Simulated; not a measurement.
# HNO2 (SMILES O=NO): BLYP/def2-TZVP

Aim: the vertical ionisation energy of HNO2 at BLYP/def2-TZVP, from 2 runs. 

Program for the calculation: unnamed code.

55 further runs of the same task are left out: 55 set aside as unsound or not needed.

**Experimental background.**

Nitrous acid has planar trans and cis conformers, which need separate calculations. For the ideal gas at 0 K, a reference work gives formation enthalpies from the elements of $-17.37 \pm 0.32$ kcal/mol (trans) and $-16.85 \pm 0.32$ kcal/mol (cis) [1]. Another compilation gives $-78.66$ and $-76.57$ kJ/mol, respectively, for the gas [2]; these fit room temperature rather than 0 K, since the thermal shift makes the formation enthalpy more negative by roughly 6 kJ/mol. Both place trans lower, by $0.52$ kcal/mol [1] and $2.09$ kJ/mol [2]. Zero-point energy makes the 0 K formation enthalpies less negative than static reaction energies, by roughly 5 kcal/mol. The total dipole moment of the gas-phase cis conformer is compiled as $1.423$ D [4].

Infrared spectra were taken at 11 K in solid argon, on material sublimed from electron-irradiated ice and redeposited with the argon; both conformers were identified by comparison with literature band positions [3]. The trans lines include the O–H stretch at $3568.4$ cm$^{-1}$, the N=O stretch at $1688.1$ cm$^{-1}$ and, as the lower member of a close pair, the N–O–H bend at $1263.8$ cm$^{-1}$ [3]. For cis, the N=O stretch lies at $1632.8$ cm$^{-1}$ and the N–O stretch at $850.2$ cm$^{-1}$ [3]. These are anharmonic fundamentals of a molecule held in a matrix. A harmonic calculation should place the O–H stretch higher, by roughly 200 cm$^{-1}$, mostly through anharmonicity, with a smaller contribution from the lowering of this mode by argon.

Sources

[1] a printed reference work, on enthalpies of formation of small gas molecules
[2] a printed reference work, on thermochemical data and chemical exergy of inorganic compounds
[3] "VIZSLA -- Versatile Ice Zigzag Sublimation Setup for Laboratory Astrochemistry" (2021, arXiv:2107.00445)
[4] a printed reference work, on electric dipole moments of small molecules

The runs below aren't set against these values.

## 1. The system as given

HNO2 has 4 atoms, charge 0, and is taken as a singlet. SMILES: `O=NO`. The coordinates come from a PBE0-D4/def2-TZVP relaxation.

Bond lengths: O1–N2 1.162 Å, N2–O3 1.397 Å, O3–H4 0.967 Å. Angles: O1–N2–O3 111.2°, N2–O3–H4 102.9°.

## 2. The energy at BLYP/def2-TZVP

Contents of run.yaml:

```yaml
crystal:
  periodic: [false, false, false]
  atoms:
    - {symbol: O, position_ang: [0.413650, 0.047230, 1.437260]}
    - {symbol: "N", position_ang: [0.320150, -0.419400, 0.377370]}
    - {symbol: O, position_ang: [-0.362650, 0.434660, -0.492650]}
    - {symbol: H, position_ang: [-0.371140, -0.062490, -1.321980]}
basis:
  gaussian:
    orbitals: def2-TZVP
hamiltonian:
  xc: {name: BLYP}
accuracy: high
output: {orbitals: {seedname: orbitals}}
```

Started as:

```bash
$ dft run run.yaml --threads 1 --pin off --max-ram 3480MiB --events-out events.jsonl --progress --plain --runs-dir runs
```

Standard output:

```text
Warning: RAYON_NUM_THREADS=1 ignored (pool sized by the plan → 1); use --threads N
Functional definition: BLYP
  name "BLYP"
  parameter beta = 0.0042
  parameter a = 0.04918
  parameter b = 0.132
  parameter c = 0.2533
  parameter d = 0.349
  exchange = b88_x(beta = beta)
  correlation = lyp_c(a = a, b = b, c = c, d = d)
1704 factors; integrals over basis functions are off by at most 3.2e-9 eV
mean field evaluation 1: about -5595.0811 eV, gradient 5.5e1 eV
mean field evaluation 2: about -5579.4984 eV, gradient 1.1e2 eV
mean field evaluation 4: about -5599.3453 eV, gradient 1.3e1 eV
mean field evaluation 8: about -5599.6281 eV, gradient 8.3e-1 eV
mean field evaluation 16: about -5599.6292 eV, gradient 2.2e-5 eV
mean field -5599.62923433 eV, -205.7825787965 hartree, gradient 5.8e-8 eV, S^2 0.000000; 0 other end points of the search recorded, 0 dependent functions left out
reference -5599.62927284 eV, -205.7825802117 hartree; 12, 12 occupied and 87, 87 virtual orbitals, 1704 factors
Total energy: -5599.62927284 eV, -205.7825802117 hartree
```

Wall time 3.9 s (1 thread of Arm Neoverse V1, shared host); peak memory 0.21 GiB.

## 3. The doublet cation at the same level

Contents of job.yaml:

```yaml
basis:
  gaussian: {orbitals: def2-TZVP}
crystal:
  periodic: [false, false, false]
  atoms:
    - {symbol: O, position_ang: [0.413650, 0.047230, 1.437260]}
    - {symbol: "N", position_ang: [0.320150, -0.419400, 0.377370]}
    - {symbol: O, position_ang: [-0.362650, 0.434660, -0.492650]}
    - {symbol: H, position_ang: [-0.371140, -0.062490, -1.321980]}
total_charge: 1
magnetization: {spin_polarized: true, initial_magnetization: 1}
hamiltonian: {xc: {name: BLYP}}
accuracy: high
output: {orbitals: {seedname: orbitals}}
```

Started as:

```bash
$ dft run job.yaml --threads 1 --pin off --max-ram 3480MiB --events-out events.jsonl --progress --plain --runs-dir runs
```

Standard output (excerpt; [...] marks lines left out):

```text
Warning: RAYON_NUM_THREADS=1 ignored (pool sized by the plan → 1); use --threads N
[... 9 set-up lines as earlier in the session ...]
1704 factors; integrals over basis functions are off by at most 3.2e-9 eV
mean field evaluation 1: about -5579.7935 eV, gradient 5.5e1 eV
mean field evaluation 2: about -5525.8836 eV, gradient 1.2e2 eV
mean field evaluation 4: about -5584.9866 eV, gradient 3.3e1 eV
mean field evaluation 8: about -5588.7733 eV, gradient 2.7e-1 eV
mean field evaluation 16: about -5588.7736 eV, gradient 1.1e-4 eV
mean field -5588.77362760 eV, -205.3836426075 hartree, gradient 2.8e-8 eV, S^2 0.753097; 0 other end points of the search recorded, 0 dependent functions left out
reference -5588.77366247 eV, -205.3836438888 hartree; 12, 11 occupied and 87, 88 virtual orbitals, 1704 factors
Total energy: -5588.77366247 eV, -205.3836438888 hartree
```

It took 5.7 s on 1 thread of Arm Neoverse V1, shared host; peak memory 0.24 GiB.

## 4. Outcome

At BLYP/def2-TZVP:

```
                                          quantity          value
                        singlet HNO2: total energy  -205.78258 Eh
                         singlet HNO2: HOMO energy       -6.40 eV
                         singlet HNO2: LUMO energy       -3.24 eV
                       singlet HNO2: HOMO–LUMO gap        3.16 eV
                      doublet cation: total energy  -205.38364 Eh
doublet cation: HOMO energy (highest over α and β)      -16.93 eV
 doublet cation: LUMO energy (lowest over α and β)      -15.38 eV
                              doublet cation: ⟨S²⟩          0.753
vertical ionisation energy (to the doublet cation)      10.856 eV
```

In words: The vertical ionisation energy comes to 10.86 eV (250 kcal/mol). The negative HOMO energy of the first species, 6.40 eV, lies 4.45 eV below that difference.
